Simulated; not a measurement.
# TiO2: relaxing the atoms and phonons

Aim: for TiO2, 2 runs in a chain (relaxing the atoms and phonons).

Method: DFT r2SCAN, scalar-relativistic, plane waves, PAW.

**Experimental background.**

**Q: What are the cell and the bond lengths?**

A: Anatase is tetragonal, space group I4₁/amd, with compiled cell edges a = 3.7842 Å and c = 9.5146 Å [6]. A compiled EXAFS result, taken at the Ti K edge, puts the six nearest oxygens at an average of 1.97 Å from titanium [7]; the shell in fact consists of four shorter and two slightly longer bonds. The handbook density of 3.84 g/cm³ [8] is a little over 1% below what this cell implies for stoichiometric TiO₂. The density therefore suits a rough check only.

**Q: Where does direct optical absorption set in?**

A: Ellipsometry at 20 K on an undoped single crystal shows a sharp peak at 3.79 eV for light polarized perpendicular to c, with an Urbach tail below it, and a broader feature at 4.61 eV [5]. For light polarized along c the peak is at 4.13 eV [5]. The 3.79 and 4.13 eV peaks stay in place in a crystal n-doped to 2 × 10¹⁹ cm⁻³ [5]. The source reports strongly bound excitons in anatase [5], so the 3.79 eV peak is not the direct quasiparticle gap, which lies higher by roughly 0.2 eV. The smallest gap is indirect and lies below the peak.

**Q: Where are the Raman lines?**

A: In a commercial powder with crystallites of about 200 nm, excited at 514.5 nm, the Eg modes are at 143.0 (at 298 K), 197.8 and 638.4 cm⁻¹, and the lower B1g mode is at 394.8 cm⁻¹, all at room temperature and within ±0.6 cm⁻¹ [2]. A single position, 516.1 cm⁻¹, is given for both A1g and the upper B1g mode [2], so it cannot test the splitting between them.

**Q: How do the infrared modes respond to strain?**

A: Single-crystal values quoted from earlier work put the two transverse Eu modes at 262.0 and 435 cm⁻¹, and the A2u mode at 367 cm⁻¹ [9]. Epitaxial films on (110) NdGaO₃, stretched in the plane and compressed along c, have lower Eu frequencies at room temperature. In a 20 nm film strained by 1.67% along a and 1.44% along b, the lower mode is at 242.7 or 244.6 cm⁻¹, depending on polarization, and the upper one at 425.8 or 424.9 cm⁻¹ [9]. In films of 80 and 100 nm, with strains of 0.8% or less, the lower mode lies between 252.8 and 257.3 cm⁻¹ [9]. The source regards the shifts in these two films as equal within error, and argues from the small Eu shifts that a dramatic softening of the A2u mode is unlikely [9].

**Q: What is its thermochemistry at room temperature?**

A: Compiled values give an enthalpy of formation from the elements of −224.6 kcal/mol at 298.15 K [1], a standard entropy of 49.9 J/(mol K) at 298 K [3] and a heat capacity Cp of 55.3 J/(mol K) at 298.15 K [4]. The enthalpy is too coarse a test for the energy difference between anatase and rutile, which is only a few kJ/mol.

Sources

[1] a printed reference work, on thermochemical properties of inorganic elements and compounds
[2] "Contactless Temperature Sensing at the Microscale Based on Titanium Dioxide Raman Thermometry" (2021, doi:10.3390/bios11040102)
[3] a printed reference work, on thermochemistry of titanium hydride, halides, oxides, carbide, nitride
[4] a printed reference work, on heat capacities of inorganic compounds
[5] "Strongly bound excitons in anatase TiO2 single crystals and nanoparticles" (2016, arXiv:1601.01244)
[6] a printed reference work, on octahedral connectivity and titanium dioxide polymorph structures
[7] a printed reference work, on structure of silica sonogels and aerogels
[8] a printed reference work, on physical properties and thermochemistry of common oxides
[9] "No clear evidence of ferroelectric order in tensile-strained anatase-TiO2 thin films grown on (110) NdGaO3 substrates" (2016, arXiv:1602.02571)

This is context; the session makes no direct comparison.

### 1 The structure to begin with

It takes space group I4_1/amd (No. 141, tetragonal). Conventional cell: a = 3.784 Å, b = 3.784 Å, c = 9.572 Å, α = 90.00°, β = 90.00°, γ = 90.00°. Around Ti (site symmetry -4m2) lie 6 O at 1.93 to 1.99 Å. O (site symmetry 2mm) is surrounded by 3 Ti at 1.93 to 1.99 Å.

Structure file:

```cif
data_structure
_symmetry_space_group_name_H-M 'I4_1/amd:1'
_symmetry_Int_Tables_number 141
_cell_length_a 3.7842
_cell_length_b 3.7842
_cell_length_c 9.5717
_cell_angle_alpha 90.000
_cell_angle_beta 90.000
_cell_angle_gamma 90.000
_cell_volume 137.07
loop_
_atom_site_label
_atom_site_type_symbol
_atom_site_symmetry_multiplicity
_atom_site_Wyckoff_symbol
_atom_site_fract_x
_atom_site_fract_y
_atom_site_fract_z
_atom_site_occupancy
Ti1 Ti 4 a 0.00000 0.00000 0.00000 1
O1 O 8 e 0.00000 0.00000 0.20810 1
```

### 2 Relaxing the atoms: TiO2, no spin

Contents of input.yaml:

```yaml
crystal:
  lattice:
    - [-1.8921, 1.8921, 4.7858438]
    - [1.8921, -1.8921, 4.7858438]
    - [1.8921, 1.8921, -4.7858438]
  atoms:
    - { symbol: Ti, position: [0.0, 0.0, 0.0] }
    - { symbol: Ti, position: [0.75, 0.25, 0.5] }
    - { symbol: O, position: [0.2081, 0.2081, 0.0] }
    - { symbol: O, position: [0.9581, 0.4581, 0.5] }
    - { symbol: O, position: [0.5419, 0.0419, 0.5] }
    - { symbol: O, position: [0.7919, 0.7919, 0.0] }
scf:
  occupations: { method: fixed }
output:
  forces: true
  stress: true
hamiltonian:
  xc: r2scan
kpoints:
  mp_grid: { grid: [6, 6, 6] }
relax:
  f_tol: 0.001
```

Launch:

```
$ dft run input.yaml --threads 8 --pin off --max-ram 20480MiB --backend cpu --events-out ev --progress --plain --runs-dir out
```

What it wrote:

```text
Warning: output.stress: scf.convergence.dr2_threshold = 1e-9 eV (the default of a walk held to its f_tol) is looser than the 6e-10 eV advised for a printed stress (1e-10 eV for each atom of the cell: 6). What an SCF threshold leaves in a stress goes as its square root, and in the free energy as the threshold itself, and one threshold admits the most on a small cell: of the crystals measured, under no hybrid functional and no lock of the moments, on runs that ended without the residual-converged pass, on stresses that held no estimate of that error, the worst erred by over 100 MPa in a component at 1e-7 eV an atom and by under 5 at 1e-10. Every solve of this run answers to scf.convergence.dr2_threshold, and the tensor of one is reported: a single SCF on the reported geometry and on this run's grids (its basis.xc_grid and basis.ecutrho_ratio typed), with scf.convergence.dr2_threshold at 6e-10 eV or tighter, prints it and tightens no other solve. Else set scf.convergence.dr2_threshold to 6e-10 eV or tighter. The threshold is an SCF's pass mark: one that does not reach it within its budget of iterations ends unconverged, or closes short of it on a stop that the run arms, and scf.convergence.dr2_threshold's page says what that costs each kind of run
Warning: RAYON_NUM_THREADS=8 ignored (pool sized by the plan → 8); use --threads N
basis.fft_grid_basis auto: the FFT boxes are laid along the combinations [[1, 0, 1], [0, 1, 1], [0, 0, 1]] of the cell's own vectors, 3.784, 3.784 and 5.483 Å long. The dense box has 30×30×40 points. Along the cell's own vectors, as sized, it would have 40×40×40, 1.78 times as many. Of the 16 symmetry operations that the crystal satisfies within crystal.symmetry.tolerance (time reversal apart; of a slab, those that keep its plane) the dense box along the cell's own vectors carries 16, and the one as laid loses 14 of those. basis.fft_grid_basis: typed keeps the cell's own vectors: state it where this run's energies or levels are differenced outside the engine with another run's, or held beside a run that keeps those vectors.
Engine: dft, x86_64-unknown-linux-gnu
Pseudopotentials: kind: paw
Pseudopotential: Ti, paw, valence charge 12, recommended cutoff 500 eV (meta_gga), Ti.paw
Pseudopotential: O, paw, valence charge 6, recommended cutoff 500 eV (meta_gga), O.paw
Functional definition: r2SCAN
  parameter k0 = 0.174
  parameter k1 = 0.065
  parameter a1 = 4.9479
  exchange = r2scan_x(k0 = k0, k1 = k1, a1 = a1)
  correlation = r2scan_c
Crystal: 6 atoms, lattice volume = 68.534 Å³
Basis set: ecut = 500 eV, 1693 PW (Γ), FFT grids on a1+a3, a2+a3, a3, exchange–correlation on 120×120×160 points (64 copies of the dense FFT grid, shifted against one another)
Bands: 30, of which v1, the nominal top of the filled ones, is band 24 counted from 1 (23 counted from 0)
Symmetry: 16 space group operations
Space group: I41/amd (ITA 141), of the structure as read, at distance tolerance 4.1e-5 Å
k-points: 30 of 216
Non-local potential: Ti, projectors of the file, l = 0: 3, l = 1: 2, l = 2: 3, l = 3: 1
Non-local potential: O, projectors of the file, l = 0: 2, l = 1: 2, l = 2: 1
PAW form: soft (Blöchl's): semilocal exchange-correlation on the pseudo side does not see the compensation charge
PAW frozen core: Ti, regenerated for the run's functional (the file was generated under x = pbe(κ = 0.804, μ = 0.2195149727645171), c = pbe(β = 0.06672455060314922))
PAW frozen core: O, regenerated for the run's functional (the file was generated under x = pbe(κ = 0.804, μ = 0.2195149727645171), c = pbe(β = 0.06672455060314922))
PAW one-centre angular grid: Ti, 590 points (default); XC on 160 Gauss nodes
PAW one-centre angular grid: O, 302 points (default); XC on 160 Gauss nodes
Initial density: superposition of atomic densities (neutral atoms: chi_scale 0, normalization atom), corrected by the library's trained network
Initial wavefunctions: pseudopotential atomic-orbital guess
Functional: x = r2scan, c = r2scan; τ floored in thin density (d = 2e-4 eV/Å³)
SCF iter   1: F=—  HF=-7292.640926 eV  |F-HF|=—  |Δ(HF+E_count)|=         —  Δρ=2.71e-2  dr2=5.88e-1  dr2_τ=3.93e-1  ethr=1.77e-3  ⟨swp⟩=4.2  Hψ=3359  notcnv=0  defer=70
preconditioner: auto → none  [insulator: Δε(μ)=3.056 eV  Ē_g=10.768 eV  n_scr=14 (ndim 8)  ℏωp=25.4 eV  f_vac=0.102  ε∞_Penn≈6.6]
SCF iter   2: F=—  HF=-7292.827493 eV  |F-HF|=—  |Δ(HF+E_count)|=   1.87e-1  Δρ=3.69e-2  dr2=8.85e-1  dr2_τ=1.05e-1  ethr=1.22e-3  ⟨swp⟩=2.7  Hψ=1958  notcnv=0  defer=94
SCF iter   3: F=—  HF=-7292.661800 eV  |F-HF|=—  |Δ(HF+E_count)|=   1.66e-1  Δρ=6.62e-3  dr2=1.30e-2  dr2_τ=1.36e-3  ethr=1.22e-3  ⟨swp⟩=2.0  Hψ=1330  notcnv=0  defer=59
SCF iter   4: F=—  HF=-7292.662367 eV  |F-HF|=—  |Δ(HF+E_count)|=   5.67e-4  Δρ=2.38e-3  dr2=4.22e-3  dr2_τ=2.69e-4  ethr=2.70e-5  ⟨swp⟩=2.4  Hψ=1312  notcnv=0  defer=90
automatic band count: iteration 4 solves 29 bands in place of 30: the levels show a gap, and the empty bands left out lie too high to hold charge; the band table lists the bands solved (type scf.n_extra_bands for more)
SCF iter   5: F=—  HF=-7292.661578 eV  |F-HF|=—  |Δ(HF+E_count)|=   7.89e-4  Δρ=3.26e-4  dr2=5.98e-5  dr2_τ=3.83e-6  ethr=8.79e-6  ⟨swp⟩=2.0  Hψ=1269  notcnv=0  defer=90
SCF iter   6: F=—  HF=-7292.661583 eV  |F-HF|=—  |Δ(HF+E_count)|=   4.42e-6  Δρ=3.69e-5  dr2=2.59e-7  dr2_τ=8.60e-8  ethr=1.25e-7  ⟨swp⟩=2.0  Hψ=1228  notcnv=0  defer=29
SCF iter   7: F=—  HF=-7292.661583 eV  |F-HF|=—  |Δ(HF+E_count)|=   3.92e-7  Δρ=2.97e-5  dr2=7.77e-7  dr2_τ=2.61e-8  ethr=2.08e-10  ⟨swp⟩=5.0  Hψ=3162  notcnv=0
SCF iter   8: F=-7292.661583 eV  HF=-7292.661583 eV  |F-HF|=2.03e-9  |Δ(HF+E_count)|=   1.41e-7  Δρ=1.78e-6  dr2=2.50e-9  dr2_τ=4.27e-11  ethr=2.08e-10  ⟨swp⟩=2.5  Hψ=3508  notcnv=0
SCF 1 converged in 8 iterations: F = -7292.661583 eV  dr2 = 2.50e-9
relax step   1: F+E_penalty+E_count = -7292.66158310 eV  Δ(F+E_penalty+E_count) = +0.000e0 eV  max|allowed force component| = 1.014e-1 eV/Å  Δτ_max = 0.0000 Å  (8 SCF iters, dr2 threshold 1.00e-7 eV, accepted)
Initial density: handed on by an earlier stage of this run
Initial wavefunctions: those handed on with the density
iter 1 solved again at ethr=1.59e-7 eV; its pass at ethr=3.10e-3 eV (dr2=7.63e-5 eV) is discarded
SCF iter   1: F=—  HF=-7292.662486 eV  |F-HF|=—  |Δ(HF+E_count)|=         —  Δρ=3.76e-4  dr2=8.38e-5  dr2_τ=1.70e-3  ethr=1.59e-7  ⟨swp⟩=2.0  Hψ=2720  notcnv=0
automatic band count: iteration 1 solves 28 bands in place of 30: the levels show a gap, and the empty bands left out lie too high to hold charge; the band table lists the bands solved (type scf.n_extra_bands for more)
preconditioner: auto → none  [insulator: Δε(μ)=2.552 eV  Ē_g=9.993 eV  n_scr=14 (ndim 8)  ℏωp=25.4 eV  f_vac=0.102  ε∞_Penn≈7.4]
SCF iter   2: F=—  HF=-7292.662540 eV  |F-HF|=—  |Δ(HF+E_count)|=   5.43e-5  Δρ=1.47e-4  dr2=1.01e-5  dr2_τ=1.11e-6  ethr=1.59e-7  ⟨swp⟩=2.0  Hψ=1320  notcnv=0  defer=22
SCF iter   3: F=-7292.662540 eV  HF=-7292.662540 eV  |F-HF|=5.47e-8  |Δ(HF+E_count)|=   1.22e-7  Δρ=4.05e-5  dr2=4.13e-7  dr2_τ=9.03e-8  ethr=1.34e-9  ⟨swp⟩=3.0  Hψ=3430  notcnv=0
SCF 2 converged in 3 iterations: F = -7292.662540 eV  dr2 = 4.13e-7
relax step   2: F+E_penalty+E_count = -7292.66253985 eV  Δ(F+E_penalty+E_count) = -9.567e-4 eV  max|allowed force component| = 5.272e-2 eV/Å  Δτ_max = 0.0031 Å  (3 SCF iters, dr2 threshold 6.42e-7 eV, accepted)
SCF iter   1: F=—  HF=-7292.662831 eV  |F-HF|=—  |Δ(HF+E_count)|=         —  Δρ=4.27e-4  dr2=9.83e-5  dr2_τ=1.96e-3  ethr=2.03e-6  ⟨swp⟩=2.1  Hψ=1871  notcnv=0  defer=60
automatic band count: iteration 1 solves 28 bands in place of 30: the levels show a gap, and the empty bands left out lie too high to hold charge; the band table lists the bands solved (type scf.n_extra_bands for more)
preconditioner: auto → none  [insulator: Δε(μ)=2.566 eV  Ē_g=9.999 eV  n_scr=14 (ndim 8)  ℏωp=25.4 eV  f_vac=0.103  ε∞_Penn≈7.4]
SCF iter   2: F=—  HF=-7292.662894 eV  |F-HF|=—  |Δ(HF+E_count)|=   6.26e-5  Δρ=1.73e-4  dr2=1.33e-5  dr2_τ=1.47e-6  ethr=2.05e-7  ⟨swp⟩=2.0  Hψ=1560  notcnv=0  defer=17
SCF iter   3: F=—  HF=-7292.662895 eV  |F-HF|=—  |Δ(HF+E_count)|=   1.17e-6  Δρ=8.21e-5  dr2=3.67e-6  dr2_τ=4.47e-7  ethr=2.77e-8  ⟨swp⟩=2.0  Hψ=1320  notcnv=0  defer=18
SCF iter   4: F=—  HF=-7292.662894 eV  |F-HF|=—  |Δ(HF+E_count)|=   3.46e-7  Δρ=4.72e-5  dr2=1.02e-6  dr2_τ=1.14e-7  ethr=7.65e-9  ⟨swp⟩=2.0  Hψ=1288  notcnv=0  defer=16
SCF iter   5: F=-7292.662894 eV  HF=-7292.662894 eV  |F-HF|=1.72e-8  |Δ(HF+E_count)|=   4.93e-8  Δρ=1.57e-5  dr2=5.82e-8  dr2_τ=8.38e-9  ethr=3.62e-10  ⟨swp⟩=3.0  Hψ=3268  notcnv=0
SCF 3 converged in 5 iterations: F = -7292.662894 eV  dr2 = 5.82e-8
relax step   3: F+E_penalty+E_count = -7292.66289431 eV  Δ(F+E_penalty+E_count) = -3.545e-4 eV  max|allowed force component| = 2.224e-4 eV/Å  Δτ_max = 0.0033 Å  (5 SCF iters, dr2 threshold 1.74e-7 eV, accepted)
iter 1 solved again at ethr=1.21e-10 eV; its pass at ethr=3.10e-3 eV (dr2=5.82e-8 eV) is discarded
SCF iter   1: F=—  HF=-7292.662894 eV  |F-HF|=—  |Δ(HF+E_count)|=         —  Δρ=1.57e-5  dr2=5.82e-8  dr2_τ=8.38e-9  ethr=1.21e-10  ⟨swp⟩=1.0  Hψ=2400  notcnv=0
automatic band count: iteration 1 solves 28 bands in place of 30: the levels show a gap, and the empty bands left out lie too high to hold charge; the band table lists the bands solved (type scf.n_extra_bands for more)
preconditioner: auto → none  [insulator: Δε(μ)=2.564 eV  Ē_g=9.999 eV  n_scr=14 (ndim 8)  ℏωp=25.4 eV  f_vac=0.103  ε∞_Penn≈7.4]
SCF iter   2: F=—  HF=-7292.662894 eV  |F-HF|=—  |Δ(HF+E_count)|=   2.91e-8  Δρ=9.80e-6  dr2=4.00e-8  dr2_τ=5.46e-9  ethr=1.21e-10  ⟨swp⟩=2.0  Hψ=1299  notcnv=0
SCF iter   3: F=—  HF=-7292.662894 eV  |F-HF|=—  |Δ(HF+E_count)|=   2.92e-9  Δρ=6.73e-6  dr2=1.84e-8  dr2_τ=2.56e-9  ethr=8.33e-11  ⟨swp⟩=2.0  Hψ=1274  notcnv=0
SCF iter   4: F=-7292.662894 eV  HF=-7292.662894 eV  |F-HF|=1.57e-10  |Δ(HF+E_count)|=   2.68e-9  Δρ=1.48e-6  dr2=8.16e-10  dr2_τ=7.08e-11  ethr=2.08e-12  ⟨swp⟩=3.1  Hψ=3317  notcnv=0
SCF 4 converged in 4 iterations: F = -7292.662894 eV  dr2 = 8.16e-10
relax step   4: F+E_penalty+E_count = -7292.66289433 eV  Δ(F+E_penalty+E_count) = -1.741e-8 eV  max|allowed force component| = 1.403e-4 eV/Å  Δτ_max = 0.0000 Å  (4 SCF iters, accepted)
iter 1 solved again at ethr=1.71e-12 eV; its pass at ethr=3.10e-3 eV (dr2=8.20e-10 eV) is discarded
SCF iter   1: F=—  HF=-7292.662894 eV  |F-HF|=—  |Δ(HF+E_count)|=         —  Δρ=1.48e-6  dr2=8.15e-10  dr2_τ=7.08e-11  ethr=1.71e-12  ⟨swp⟩=1.0  Hψ=2993  notcnv=0  defer=60
preconditioner: auto → none  [insulator: Δε(μ)=2.564 eV  Ē_g=10.300 eV  n_scr=14 (ndim 8)  ℏωp=25.4 eV  f_vac=0.103  ε∞_Penn≈7.1]
SCF iter   2: F=-7292.662894 eV  HF=-7292.662894 eV  |F-HF|=7.36e-10  |Δ(HF+E_count)|=  3.41e-10  Δρ=1.29e-6  dr2=9.74e-10  dr2_τ=1.15e-10  ethr=1.70e-12  ⟨swp⟩=5.3  Hψ=3261  notcnv=0
SCF 5 converged in 2 iterations: F = -7292.662894 eV  dr2 = 9.74e-10
SCF converged after 2 iterations
Free energy (F): -7292.662894 eV
Harris-Foulkes:  -7292.662894 eV  (|F-HF|=7.36e-10)
Internal energy: -7292.662894 eV  (E = F + TS)
E sigma→0 (E₀):  -7292.662894 eV
Fermi energy:    6.836754 eV
--- Per-component energies (eV) ---
  E_band       = -509.327914
  E_kinetic    = 1251.338179
  E_local      = -3574.433932  (includes V_loc(G=0)·N_el)
  E_nonlocal   = 191.930992
  E_hartree    = 1383.701295
  E_xc         = -482.629886
  E_vxc        = -693.202056  (∫ρ·V_xc dr)
  E_paw        = -2747.546773  (= ΣΔE_a)
  E_vpaw       = -498.232498  (= ΣTr[D̂ρ^β])
  E_aug_tail   = 0.004529  (compensation charges beyond the density's cutoff)
  E_vtau       = 45.863910  (kinetic-family band-sum trace: ∫τ·v_τ [+ j·A + Jᵃ·Aᵃ] dr)
  E_ewald      = -3314.392621
  E_core_change = -0.634678  (= ΣΔE_core)
  E_smearing   = -0.000000  (= −TS)
  E_closure    = 0.000000  (closes the sum)
  Σ components = -7292.662894   (vs F -7292.662894, Δ=0.00e0)
--- Forces (eV/Å), atoms counted from 1 ---
  atom   1  Ti     0.00000000    -0.00000000     0.00000000
  atom   2  Ti     0.00000000    -0.00000000     0.00000000
  atom   3  O     -0.00000000     0.00000000     0.00013662
  atom   4  O     -0.00000000    -0.00000000     0.00013662
  atom   5  O      0.00000000     0.00000000    -0.00013662
  atom   6  O     -0.00000000    -0.00000000    -0.00013662
  max |Σ_I F_I| component: 6.61e-18 eV/Å
--- Stress (GPa, compression-positive) ---
       -0.678685       0.000000       0.000000
        0.000000      -0.678685      -0.000000
        0.000000      -0.000000      -0.236963
  P = ⅓ Tr σ = -0.5314 GPa (-5.314 kbar)
--- Relaxed structure (4 steps of the walk, 4 accepted, 0 SCFs on fresh bases) ---
  F+E_penalty+E_count = -7292.66289433 eV   max|allowed force component| = 1.403e-4 eV/Å
  atoms:
    - { symbol: Ti, position: [-3.020581024076338e-20, -3.020581024076337e-20, 5.102651516702988e-36] }
    - { symbol: Ti, position: [0.75, 0.25000000000000006, 0.5] }
    - { symbol: O, position: [0.20742703916349517, 0.20742703916349517, 1.5042881744046471e-35] }
    - { symbol: O, position: [0.9574270391634951, 0.4574270391634952, 0.5000000000000001] }
    - { symbol: O, position: [0.542572960836505, 0.04257296083650482, 0.5000000000000001] }
    - { symbol: O, position: [0.7925729608365049, 0.7925729608365049, -2.153716549257755e-35] }
```

It took 3.7 s on 8 threads of Intel Xeon Platinum 8488C (Sapphire Rapids), shared host; peak memory 0.66 GiB.

The steps of the relaxation:

```
step  E - E(step 1) (eV/cell)  largest force component (eV/Å)
   1                   0.0000                          0.1014
   2                  -0.0010                          0.0527
   3                  -0.0013                          0.0002
   4                  -0.0013                          0.0001
```

Step 1 is the start.

(Continued in part 2 of 2.)
